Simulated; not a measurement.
# CaO: relaxation and set-up runs, part 3 of 4

The task: find the equilibrium structure of CaO, then run the references that a scan would need.

DFT PBE, scalar-relativistic, plane waves, PAW. The steps go on from the part before.

### Step 4. Clean slab, lower half held

The COD cell was measured well above room temperature, so it is larger than a cold one.

input.yaml reads:

```yaml
crystal:
  lattice:
    - [3.4159757625, 0.0, 0.0]
    - [-1.7079878813, 2.9583217891, 0.0]
    - [0.0, 0.0, 18.1836987959]
  atoms:
    - { symbol: O, position: [0.3333333333, 0.6666666667, 0.3849601821] }
    - { symbol: Ca, position: [0.6666666667, 0.3333333333, 0.461653394] }
    - { symbol: O, position: [0.0, 0.0, 0.538346606] }
    - { symbol: Ca, position: [0.3333333333, 0.6666666667, 0.6150398179] }
basis:
  ecutwfc: 420
kpoints:
  mp_grid: { grid: [9, 9, 1] }
hamiltonian:
  xc: pbe
scf:
  occupations: { method: gaussian, width: 0.05 }
output:
  forces: true
  eigenvalues: true
relax:
  adjacent_minimum: "off"
  f_tol: 0.03
  max_steps: 50
  constraints: [{ sites: [0, 1] }]
efield:
  axis: 3
  dipole_correction: true
  ramp_width: 0.04
```

Launch:

```console
$ dft run input.yaml --threads 1 --pin off --max-ram 3072MiB --backend cpu --events-out ev --progress --plain --runs-dir out
```

Standard output:

```text
Warning: RAYON_NUM_THREADS=1 ignored (pool sized by the plan → 1); use --threads N
Engine: dft, x86_64-unknown-linux-gnu
Pseudopotentials: kind: paw
Pseudopotential: O, paw, valence charge 6, recommended cutoff 420 eV (normal), O.paw
Pseudopotential: Ca, paw, valence charge 10, recommended cutoff 420 eV (normal), Ca.paw
Functional definition: PBE
  parameter kappa = 0.804
  parameter beta = 0.06672455060314922
  exchange = pbe_x(kappa = kappa, mu = beta*pi^2/3)
  correlation = pbe_c(beta = beta)
Crystal: 4 atoms, lattice volume = 183.756 Å³
Basis set: ecut = 420 eV, 3577 PW (Γ), exchange–correlation on 48×48×250 points (8 copies of the dense FFT grid, shifted against one another)
Bands: 20, of which v1, the nominal top of the filled ones, is band 16 counted from 1 (15 counted from 0)
Symmetry: 6 space group operations
Space group: P3m1 (ITA 156), of the structure as read, at distance tolerance 5.7e-5 Å
k-points: 12 of 81 (time reversal used)
Non-local potential: O, projectors of the file, l = 0: 2, l = 1: 2, l = 2: 1
Non-local potential: Ca, projectors of the file, l = 0: 3, l = 1: 2, l = 2: 2
PAW form: soft (Blöchl's): semilocal exchange-correlation on the pseudo side does not see the compensation charge
PAW one-centre angular grid: O, 110 points (default); XC on 64 Gauss nodes
PAW one-centre angular grid: Ca, 110 points (default); XC on 64 Gauss nodes
Initial density: superposition of atomic densities (neutral atoms: chi_scale 0, normalization atom), corrected by the library's trained network
Initial wavefunctions: pseudopotential atomic-orbital guess
Functional: x = pbe(κ = 0.804, μ = 0.2195149727645171), c = pbe(β = 0.06672455060314922)
SCF iter   1: F=—  HF=-4770.024003 eV  |F-HF|=—  |Δ(HF+E_count)|=         —  Δρ=1.14e-2  dr2=1.69e0  ethr=1.77e-3  p=0.298 e·Å  D=2.94e-1 V/Å  ΔV_dip=-5.34 eV  dr2_dipole=7.06e-1  V_vac-E_F(+/−)=3.99/9.33 eV  ⟨swp⟩=15.5  Hψ=2107  notcnv=0
efield: sawtooth ramp at fractional position 0.9800 (placed from the atoms, in the widest stretch of the axis that holds none; the zero of the levels goes with the place), width 0.0400; the density the first Hamiltonian is built on has a dipole p = 0.298 e·Å; the dipole correction subtracts the counter field D = 2.94e-1 V/Å, which shifts the + side's vacuum level by -5.34 eV against the − side's; the planar-averaged density in the ramp window peaks in size at 1.0e-4 e/Å³
preconditioner: auto → LDOS  [metal: Δε(μ)=0.018 eV  Ē_g=6.192 eV  σ=0.050 eV  W_gap=0.21  n_scr=10 (ndim 8)  ℏωp=10.2 eV  f_vac=0.565  D(μ)=6.79/eV (n_scr^D=68)  β→1.0]
SCF iter   2: F=—  HF=-4770.017485 eV  |F-HF|=—  |Δ(HF+E_count)|=   6.52e-3  Δρ=9.62e-3  dr2=1.12e0  ethr=1.77e-3  p=0.315 e·Å  D=3.10e-1 V/Å  ΔV_dip=-5.64 eV  dr2_dipole=4.50e-1  V_vac-E_F(+/−)=3.79/9.43 eV  ⟨swp⟩=2.0  Hψ=374  notcnv=0
SCF iter   3: F=—  HF=-4769.995523 eV  |F-HF|=—  |Δ(HF+E_count)|=   2.20e-2  Δρ=2.05e-3  dr2=3.56e-2  ethr=1.77e-3  p=0.309 e·Å  D=3.04e-1 V/Å  ΔV_dip=-5.53 eV  dr2_dipole=1.36e-2  V_vac-E_F(+/−)=3.87/9.39 eV  ⟨swp⟩=2.0  Hψ=276  notcnv=0
SCF iter   4: F=—  HF=-4769.996113 eV  |F-HF|=—  |Δ(HF+E_count)|=   5.90e-4  Δρ=1.12e-3  dr2=1.39e-2  ethr=1.11e-4  p=0.309 e·Å  D=3.04e-1 V/Å  ΔV_dip=-5.53 eV  dr2_dipole=5.49e-3  V_vac-E_F(+/−)=3.89/9.42 eV  ⟨swp⟩=1.2  Hψ=242  notcnv=0
SCF iter   5: F=—  HF=-4769.995714 eV  |F-HF|=—  |Δ(HF+E_count)|=   3.99e-4  Δρ=6.31e-4  dr2=4.28e-3  ethr=4.35e-5  p=0.308 e·Å  D=3.04e-1 V/Å  ΔV_dip=-5.52 eV  dr2_dipole=1.64e-3  V_vac-E_F(+/−)=3.92/9.44 eV  ⟨swp⟩=1.1  Hψ=241  notcnv=0
SCF iter   6: F=—  HF=-4769.995551 eV  |F-HF|=—  |Δ(HF+E_count)|=   1.63e-4  Δρ=2.14e-4  dr2=5.23e-4  ethr=1.34e-5  p=0.308 e·Å  D=3.04e-1 V/Å  ΔV_dip=-5.52 eV  dr2_dipole=2.03e-4  V_vac-E_F(+/−)=3.94/9.46 eV  ⟨swp⟩=1.2  Hψ=243  notcnv=0
SCF iter   7: F=-4769.995539 eV  HF=-4769.995553 eV  |F-HF|=1.36e-5  |Δ(HF+E_count)|=   2.05e-6  Δρ=5.56e-5  dr2=1.23e-5  ethr=7.03e-8  p=0.308 e·Å  D=3.04e-1 V/Å  ΔV_dip=-5.52 eV  dr2_dipole=3.47e-6  V_vac-E_F(+/−)=3.94/9.46 eV  ⟨swp⟩=7.7  Hψ=1307  notcnv=0
WARN: efield: at this solve's end the planar-averaged density reaches 1.40e-5 e/Å³ inside the ramp window [0.9250, 0.0750] (bound 1e-5 e/Å³); the window's nearer edge stands 5.64 Å from this solve's nearest atom along the axis. Its work functions, free energy, forces, stress, dipole, levels and responses can be off, and this figure does not tell by how much. A short vacuum, a low `basis.ecutwfc` or `basis.ecutrho_ratio` and negative occupations (`scf.occupations.method`) can put density there. See the manual's quickstart, § The vacuum guard
SCF 1 converged in 7 iterations: F = -4769.995539 eV  dr2 = 1.23e-5
relax step   1: F+E_penalty+E_count = -4769.99553922 eV  Δ(F+E_penalty+E_count) = +0.000e0 eV  max|allowed force component| = 2.115e0 eV/Å  Δτ_max = 0.0000 Å  (7 SCF iters, dr2 threshold 2.25e-5 eV, accepted)
Initial density: handed on by an earlier stage of this run
Initial wavefunctions: those handed on with the density
iter 1 solved again at ethr=2.49e-3 eV; its pass at ethr=3.10e-3 eV (dr2=7.98e-1 eV) is discarded
SCF iter   1: F=—  HF=-4770.429698 eV  |F-HF|=—  |Δ(HF+E_count)|=         —  Δρ=1.26e-2  dr2=7.81e-1  ethr=2.49e-3  p=0.308 e·Å  D=3.04e-1 V/Å  ΔV_dip=-5.52 eV  dr2_dipole=1.94e-1  V_vac-E_F(+/−)=3.93/9.45 eV  ⟨swp⟩=1.0  Hψ=1295  notcnv=0
efield: sawtooth ramp at fractional position 0.9800 (handed on by an earlier solve), width 0.0400; the density the first Hamiltonian is built on has a dipole p = 0.308 e·Å; the dipole correction subtracts the counter field D = 3.04e-1 V/Å, which shifts the + side's vacuum level by -5.52 eV against the − side's; the planar-averaged density in the ramp window peaks in size at 1.4e-5 e/Å³
preconditioner: auto → LDOS  [metal: Δε(μ)=0.046 eV  Ē_g=6.307 eV  σ=0.050 eV  W_gap=0.48  n_scr=10 (ndim 8)  ℏωp=10.2 eV  f_vac=0.569  D(μ)=6.55/eV (n_scr^D=68)  β→1.0]
SCF iter   2: F=—  HF=-4770.350355 eV  |F-HF|=—  |Δ(HF+E_count)|=   7.93e-2  Δρ=7.81e-3  dr2=4.91e-1  ethr=2.44e-3  p=0.333 e·Å  D=3.27e-1 V/Å  ΔV_dip=-5.95 eV  dr2_dipole=2.13e-1  V_vac-E_F(+/−)=3.59/9.54 eV  ⟨swp⟩=2.0  Hψ=368  notcnv=0
SCF iter   3: F=—  HF=-4770.325621 eV  |F-HF|=—  |Δ(HF+E_count)|=   2.47e-2  Δρ=4.46e-3  dr2=1.18e-1  ethr=1.53e-3  p=0.316 e·Å  D=3.12e-1 V/Å  ΔV_dip=-5.66 eV  dr2_dipole=3.91e-2  V_vac-E_F(+/−)=3.82/9.49 eV  ⟨swp⟩=2.1  Hψ=402  notcnv=0
SCF iter   4: F=—  HF=-4770.324431 eV  |F-HF|=—  |Δ(HF+E_count)|=   1.19e-3  Δρ=2.05e-3  dr2=1.24e-2  ethr=3.68e-4  p=0.316 e·Å  D=3.11e-1 V/Å  ΔV_dip=-5.66 eV  dr2_dipole=9.24e-4  V_vac-E_F(+/−)=3.82/9.48 eV  ⟨swp⟩=1.5  Hψ=266  notcnv=0
SCF iter   5: F=—  HF=-4770.323376 eV  |F-HF|=—  |Δ(HF+E_count)|=   1.06e-3  Δρ=1.15e-3  dr2=3.03e-3  ethr=3.88e-5  p=0.314 e·Å  D=3.10e-1 V/Å  ΔV_dip=-5.63 eV  dr2_dipole=1.07e-7  V_vac-E_F(+/−)=3.84/9.47 eV  ⟨swp⟩=1.9  Hψ=319  notcnv=0
SCF iter   6: F=—  HF=-4770.323615 eV  |F-HF|=—  |Δ(HF+E_count)|=   2.39e-4  Δρ=8.02e-4  dr2=2.65e-3  ethr=9.48e-6  p=0.311 e·Å  D=3.06e-1 V/Å  ΔV_dip=-5.57 eV  dr2_dipole=7.23e-4  V_vac-E_F(+/−)=3.88/9.45 eV  ⟨swp⟩=2.0  Hψ=372  notcnv=0
SCF iter   7: F=—  HF=-4770.323622 eV  |F-HF|=—  |Δ(HF+E_count)|=   6.32e-6  Δρ=2.37e-4  dr2=2.20e-4  ethr=8.27e-6  p=0.310 e·Å  D=3.05e-1 V/Å  ΔV_dip=-5.55 eV  dr2_dipole=6.15e-5  V_vac-E_F(+/−)=3.89/9.44 eV  ⟨swp⟩=1.2  Hψ=243  notcnv=0
SCF iter   8: F=—  HF=-4770.323638 eV  |F-HF|=—  |Δ(HF+E_count)|=   1.65e-5  Δρ=2.21e-4  dr2=5.80e-4  ethr=6.88e-7  p=0.310 e·Å  D=3.05e-1 V/Å  ΔV_dip=-5.55 eV  dr2_dipole=2.29e-4  V_vac-E_F(+/−)=3.89/9.44 eV  ⟨swp⟩=3.0  Hψ=364  notcnv=0
SCF iter   9: F=-4770.323565 eV  HF=-4770.323636 eV  |F-HF|=7.09e-5  |Δ(HF+E_count)|=   2.49e-6  Δρ=7.88e-5  dr2=5.04e-5  ethr=3.13e-7  p=0.310 e·Å  D=3.05e-1 V/Å  ΔV_dip=-5.55 eV  dr2_dipole=2.42e-5  V_vac-E_F(+/−)=3.89/9.44 eV  ⟨swp⟩=6.1  Hψ=1110  notcnv=0
WARN: efield: at this solve's end the planar-averaged density reaches 1.56e-5 e/Å³ inside the ramp window [0.9250, 0.0750] (bound 1e-5 e/Å³); the window's nearer edge stands 5.64 Å from this solve's nearest atom along the axis. Its work functions, free energy, forces, stress, dipole, levels and responses can be off, and this figure does not tell by how much. A short vacuum, a low `basis.ecutwfc` or `basis.ecutrho_ratio` and negative occupations (`scf.occupations.method`) can put density there. See the manual's quickstart, § The vacuum guard
SCF 2 converged in 9 iterations: F = -4770.323565 eV  dr2 = 5.04e-5
relax step   2: F+E_penalty+E_count = -4770.32356477 eV  Δ(F+E_penalty+E_count) = -3.280e-1 eV  max|allowed force component| = 9.606e-1 eV/Å  Δτ_max = 0.1948 Å  (9 SCF iters, dr2 threshold 1.00e-4 eV, accepted)
iter 1 solved again at ethr=1.52e-3 eV; its pass at ethr=3.10e-3 eV (dr2=4.87e-1 eV) is discarded
SCF iter   1: F=—  HF=-4770.523198 eV  |F-HF|=—  |Δ(HF+E_count)|=         —  Δρ=8.22e-3  dr2=5.34e-1  ethr=1.52e-3  p=0.310 e·Å  D=3.05e-1 V/Å  ΔV_dip=-5.55 eV  dr2_dipole=9.81e-2  V_vac-E_F(+/−)=3.89/9.44 eV  ⟨swp⟩=1.0  Hψ=1419  notcnv=0
efield: sawtooth ramp at fractional position 0.9800 (handed on by an earlier solve), width 0.0400; the density the first Hamiltonian is built on has a dipole p = 0.310 e·Å; the dipole correction subtracts the counter field D = 3.05e-1 V/Å, which shifts the + side's vacuum level by -5.55 eV against the − side's; the planar-averaged density in the ramp window peaks in size at 1.4e-5 e/Å³
preconditioner: auto → LDOS  [metal: Δε(μ)=0.032 eV  Ē_g=6.342 eV  σ=0.050 eV  W_gap=0.34  n_scr=10 (ndim 8)  ℏωp=10.2 eV  f_vac=0.561  D(μ)=8.44/eV (n_scr^D=82)  β→1.0]
SCF iter   2: F=—  HF=-4770.461888 eV  |F-HF|=—  |Δ(HF+E_count)|=   6.13e-2  Δρ=7.52e-3  dr2=3.35e-1  ethr=1.52e-3  p=0.313 e·Å  D=3.08e-1 V/Å  ΔV_dip=-5.60 eV  dr2_dipole=1.10e-1  V_vac-E_F(+/−)=3.87/9.47 eV  ⟨swp⟩=3.2  Hψ=487  notcnv=0
SCF iter   3: F=—  HF=-4770.429102 eV  |F-HF|=—  |Δ(HF+E_count)|=   3.28e-2  Δρ=1.51e-3  dr2=1.35e-2  ethr=1.05e-3  p=0.321 e·Å  D=3.17e-1 V/Å  ΔV_dip=-5.76 eV  dr2_dipole=3.81e-3  V_vac-E_F(+/−)=3.70/9.46 eV  ⟨swp⟩=2.7  Hψ=404  notcnv=0
SCF iter   4: F=—  HF=-4770.428368 eV  |F-HF|=—  |Δ(HF+E_count)|=   7.34e-4  Δρ=2.11e-3  dr2=2.55e-2  ethr=4.22e-5  p=0.318 e·Å  D=3.13e-1 V/Å  ΔV_dip=-5.70 eV  dr2_dipole=9.02e-3  V_vac-E_F(+/−)=3.75/9.45 eV  ⟨swp⟩=2.2  Hψ=369  notcnv=0
SCF iter   5: F=—  HF=-4770.428155 eV  |F-HF|=—  |Δ(HF+E_count)|=   2.13e-4  Δρ=7.51e-4  dr2=3.11e-3  ethr=4.22e-5  p=0.319 e·Å  D=3.14e-1 V/Å  ΔV_dip=-5.72 eV  dr2_dipole=1.20e-3  V_vac-E_F(+/−)=3.73/9.44 eV  ⟨swp⟩=1.0  Hψ=248  notcnv=0
SCF iter   6: F=—  HF=-4770.428257 eV  |F-HF|=—  |Δ(HF+E_count)|=   1.03e-4  Δρ=4.57e-4  dr2=4.63e-3  ethr=9.72e-6  p=0.318 e·Å  D=3.14e-1 V/Å  ΔV_dip=-5.70 eV  dr2_dipole=2.27e-3  V_vac-E_F(+/−)=3.74/9.44 eV  ⟨swp⟩=2.0  Hψ=296  notcnv=0
SCF iter   7: F=—  HF=-4770.428419 eV  |F-HF|=—  |Δ(HF+E_count)|=   1.61e-4  Δρ=5.53e-4  dr2=1.81e-3  ethr=9.72e-6  p=0.316 e·Å  D=3.11e-1 V/Å  ΔV_dip=-5.66 eV  dr2_dipole=6.67e-4  V_vac-E_F(+/−)=3.76/9.42 eV  ⟨swp⟩=1.2  Hψ=250  notcnv=0
SCF iter   8: F=—  HF=-4770.428398 eV  |F-HF|=—  |Δ(HF+E_count)|=   2.13e-5  Δρ=4.09e-4  dr2=1.27e-3  ethr=5.64e-6  p=0.316 e·Å  D=3.11e-1 V/Å  ΔV_dip=-5.66 eV  dr2_dipole=5.45e-4  V_vac-E_F(+/−)=3.77/9.42 eV  ⟨swp⟩=1.3  Hψ=258  notcnv=0
SCF iter   9: F=-4770.428323 eV  HF=-4770.428377 eV  |F-HF|=5.40e-5  |Δ(HF+E_count)|=   2.04e-5  Δρ=6.34e-5  dr2=3.94e-5  ethr=1.80e-7  p=0.316 e·Å  D=3.11e-1 V/Å  ΔV_dip=-5.66 eV  dr2_dipole=1.93e-5  V_vac-E_F(+/−)=3.77/9.42 eV  ⟨swp⟩=6.8  Hψ=1198  notcnv=0
WARN: efield: at this solve's end the planar-averaged density reaches 1.96e-5 e/Å³ inside the ramp window [0.9250, 0.0750] (bound 1e-5 e/Å³); the window's nearer edge stands 5.58 Å from this solve's nearest atom along the axis. Its work functions, free energy, forces, stress, dipole, levels and responses can be off, and this figure does not tell by how much. A short vacuum, a low `basis.ecutwfc` or `basis.ecutrho_ratio` and negative occupations (`scf.occupations.method`) can put density there. See the manual's quickstart, § The vacuum guard
SCF 3 converged in 9 iterations: F = -4770.428323 eV  dr2 = 3.94e-5
relax step   3: F+E_penalty+E_count = -4770.42832320 eV  Δ(F+E_penalty+E_count) = -1.048e-1 eV  max|allowed force component| = 3.186e-1 eV/Å  Δτ_max = 0.1946 Å  (9 SCF iters, dr2 threshold 5.77e-5 eV, accepted)
[... 14 lines left out ...]
relax step   4: F+E_penalty+E_count = -4770.44186231 eV  Δ(F+E_penalty+E_count) = -1.354e-2 eV  max|allowed force component| = 9.848e-2 eV/Å  Δτ_max = 0.1147 Å  (9 SCF iters, dr2 threshold 1.12e-5 eV, accepted)
[... 11 lines left out ...]
relax step   5: F+E_penalty+E_count = -4770.44258795 eV  Δ(F+E_penalty+E_count) = -7.256e-4 eV  max|allowed force component| = 1.048e-2 eV/Å  Δτ_max = 0.0148 Å  (7 SCF iters, dr2 threshold 9.26e-7 eV, accepted)
iter 1 solved again at ethr=2.93e-10 eV; its pass at ethr=3.10e-3 eV (dr2=9.36e-8 eV) is discarded
SCF iter   1: F=—  HF=-4770.442574 eV  |F-HF|=—  |Δ(HF+E_count)|=         —  Δρ=7.11e-6  dr2=9.46e-8  ethr=2.93e-10  p=0.320 e·Å  D=3.15e-1 V/Å  ΔV_dip=-5.72 eV  dr2_dipole=3.10e-9  V_vac-E_F(+/−)=3.68/9.40 eV  ⟨swp⟩=1.0  Hψ=768  notcnv=0
efield: sawtooth ramp at fractional position 0.9800 (handed on by an earlier solve), width 0.0400; the density the first Hamiltonian is built on has a dipole p = 0.320 e·Å; the dipole correction subtracts the counter field D = 3.15e-1 V/Å, which shifts the + side's vacuum level by -5.72 eV against the − side's; the planar-averaged density in the ramp window peaks in size at 2.7e-5 e/Å³
preconditioner: auto → LDOS  [metal: Δε(μ)=0.040 eV  Ē_g=6.508 eV  σ=0.050 eV  W_gap=0.43  n_scr=10 (ndim 8)  ℏωp=10.2 eV  f_vac=0.555  D(μ)=6.74/eV (n_scr^D=68)  β→1.0]
SCF iter   2: F=—  HF=-4770.442588 eV  |F-HF|=—  |Δ(HF+E_count)|=   1.38e-5  Δρ=7.05e-6  dr2=1.20e-7  ethr=2.93e-10  p=0.320 e·Å  D=3.15e-1 V/Å  ΔV_dip=-5.72 eV  dr2_dipole=1.22e-8  V_vac-E_F(+/−)=3.68/9.40 eV  ⟨swp⟩=5.5  Hψ=967  notcnv=0
SCF iter   3: F=-4770.442588 eV  HF=-4770.442588 eV  |F-HF|=8.25e-8  |Δ(HF+E_count)|=   1.17e-8  Δρ=4.17e-6  dr2=3.63e-8  ethr=2.93e-10  p=0.320 e·Å  D=3.15e-1 V/Å  ΔV_dip=-5.72 eV  dr2_dipole=6.39e-12  V_vac-E_F(+/−)=3.68/9.40 eV  ⟨swp⟩=2.6  Hψ=913  notcnv=0
WARN: efield: at this solve's end the planar-averaged density reaches 2.73e-5 e/Å³ inside the ramp window [0.9250, 0.0750] (bound 1e-5 e/Å³); the window's nearer edge stands 5.53 Å from this solve's nearest atom along the axis. Its work functions, free energy, forces, stress, dipole, levels and responses can be off, and this figure does not tell by how much. A short vacuum, a low `basis.ecutwfc` or `basis.ecutrho_ratio` and negative occupations (`scf.occupations.method`) can put density there. See the manual's quickstart, § The vacuum guard
SCF 6 converged in 3 iterations: F = -4770.442588 eV  dr2 = 3.63e-8
relax step   6: F+E_penalty+E_count = -4770.44258799 eV  Δ(F+E_penalty+E_count) = -3.294e-8 eV  max|allowed force component| = 1.054e-2 eV/Å  Δτ_max = 0.0000 Å  (3 SCF iters, accepted)
SCF converged after 3 iterations
Free energy (F): -4770.442588 eV
Harris-Foulkes:  -4770.442588 eV  (|F-HF|=8.25e-8)
Internal energy: -4770.434167 eV  (E = F + TS)
E sigma→0 (E₀):  -4770.438377 eV
Entropy (-TS):   -0.008421 eV (-2.105 meV/atom)
Fermi energy:    -1.439745 eV
Dipole field:    D = 0.314747 V/Å  (p = 0.319626 e·Å, saw-weighted, corrected)
Work function:   Φ+ = 3.6798 eV   Φ− = 9.4035 eV
Levels:          The Fermi level and band energies are counted from a zero that moves with the ramp; work functions are not
Vacuum region:   at the solve's end the planar-averaged density reaches 2.73e-5 e/Å³ inside the ramp window [0.9250, 0.0750] (bound 1e-5 e/Å³)
--- Per-component energies (eV) ---
  E_band       = -558.230124
  E_kinetic    = 904.604761
  E_local      = -14791.794111  (includes V_loc(G=0)·N_el)
  E_nonlocal   = 223.723700
  E_hartree    = 6919.055210
  E_xc         = -422.524381
  E_vxc        = -531.162860  (∫ρ·V_xc dr)
  E_paw        = -2031.402040  (= ΣΔE_a)
  E_vpaw       = -198.766969  (= ΣTr[D̂ρ^β])
  E_aug_tail   = 0.004692  (compensation charges beyond the density's cutoff)
  E_efield     = 0.050301  (sawtooth field / dipole correction)
  E_vefield    = -2.943056  (∫n·V_field dr)
  E_ewald      = 4427.847702
  E_smearing   = -0.008421  (= −TS)
  E_closure    = -0.000000  (closes the sum)
  Σ components = -4770.442588   (vs F -4770.442588, Δ=0.00e0)
--- Forces (eV/Å), atoms counted from 1 ---
  atom   1  O      0.00000000    -0.00000000     3.27744315
  atom   2  Ca    -0.00000000    -0.00000000    -3.27190088
  atom   3  O      0.00000000     0.00000000     0.00490734
  atom   4  Ca    -0.00000000    -0.00000000    -0.01053949
  max |Σ_I F_I| component: 8.99e-5 eV/Å
--- Band table (eV; the first three rows and the last of 12) ---
  k-point 0: bands = ["-42.7052", "-40.7826", "-24.0533", "-23.5636", "-23.5636", "-21.9112", "-21.6298", "-21.6298", "-19.5613", "-16.1798", "-6.4016", "-5.5279", "-5.5279", "-2.8098", "-2.1257", "-1.3797", "-1.3797", "0.7246", "2.2545", "2.2721"]
  k-point 1: bands = ["-42.6974", "-40.7760", "-24.0500", "-23.6421", "-23.5777", "-21.8900", "-21.6951", "-21.6414", "-19.5120", "-16.1603", "-6.3022", "-5.6928", "-5.5064", "-2.5639", "-2.0625", "-1.5225", "-1.3887", "0.9200", "1.8015", "2.1978"]
  k-point 2: bands = ["-42.6776", "-40.7593", "-24.0910", "-23.7753", "-23.6129", "-21.8718", "-21.8187", "-21.6708", "-19.4097", "-16.1139", "-6.1473", "-5.9074", "-5.4596", "-2.0989", "-1.9357", "-1.7154", "-1.4171", "0.8142", "1.7998", "2.0052"]
  k-point 11: bands = ["-42.6295", "-40.7188", "-24.2962", "-23.8945", "-23.7529", "-22.0130", "-21.9504", "-21.7083", "-19.2266", "-16.0116", "-6.1038", "-5.6644", "-5.5627", "-2.2466", "-1.7986", "-1.6754", "-0.3491", "0.5544", "1.3856", "2.3584"]
--- Relaxed structure (6 steps of the walk, 6 accepted, 0 SCFs on fresh bases) ---
  F+E_penalty+E_count = -4770.44258799 eV   max|allowed force component| = 1.054e-2 eV/Å
  atoms:
    - { symbol: O, position: [0.33333333333333326, 0.6666666666666665, 0.3849601820999999] }
    - { symbol: Ca, position: [0.6666666666666666, 0.33333333333333326, 0.4616533939999999] }
    - { symbol: O, position: [-1.8503717076008508e-17, -2.3129646347434662e-17, 0.5659489765701485] }
    - { symbol: Ca, position: [0.33333333333333326, 0.6666666666666665, 0.6209815716926782] }
```

It took 13 s on 1 thread of AMD EPYC 9R45 (Zen 5), shared host; peak memory 0.4 GiB.

Step by step:

```
step  energy from step 1 (eV/cell)  largest force component (eV/Å)
   1                        0.0000                          2.1151
   2                       -0.3280                          0.9606
   3                       -0.4328                          0.3186
   4                       -0.4463                          0.0985
   5                       -0.4470                          0.0105
   6                       -0.4470                          0.0105
```

Step 1 is the start.

A dipole layer in the vacuum cancels the field that periodic copies would set up if the slab's two faces differ.

Atoms 1, 2 (counted from 1; the input counts from 0) are held at their places.

Read from this run: work function 3.68 eV (top face), 9.40 eV (bottom face); dipole along +c 0.320 e·Å per cell.

Plane-averaged electrostatic potential energy of an electron across the slab, counted from the Fermi level:

(z (Å), V (eV)): (1.16, 9.40), (1.45, 9.40), (1.75, 9.40), (2.04, 9.40), (2.33, 9.40), (2.91, 9.40), (3.20, 9.40), (3.49, 9.40), (3.78, 9.40), (4.07, 9.40), (4.36, 9.40), (4.66, 9.40), (4.95, 9.39), (5.53, 9.31), (5.82, 9.14), (6.11, 8.65), (6.40, 6.80), (6.69, 2.74), (6.98, -0.27), (7.27, -0.81), (7.56, -0.72), (8.15, -9.08), (8.44, -11.17), (8.73, -9.13), (9.02, -4.75), (9.31, -1.21), (9.60, -0.06), (9.89, -2.59), (10.18, -5.64), (10.76, -9.34), (11.06, -11.55), (11.35, -12.98), (11.64, -10.72), (11.93, -6.35), (12.22, -2.69), (12.51, -0.55), (12.80, 0.89), (13.38, 2.57), (13.67, 3.01), (13.97, 3.29), (14.26, 3.46), (14.55, 3.55), (14.84, 3.61), (15.13, 3.64), (15.42, 3.66), (16.00, 3.67), (16.29, 3.68), (16.58, 3.68), (16.87, 3.68), (17.17, 3.68)

(Continued in part 4 of 4.)
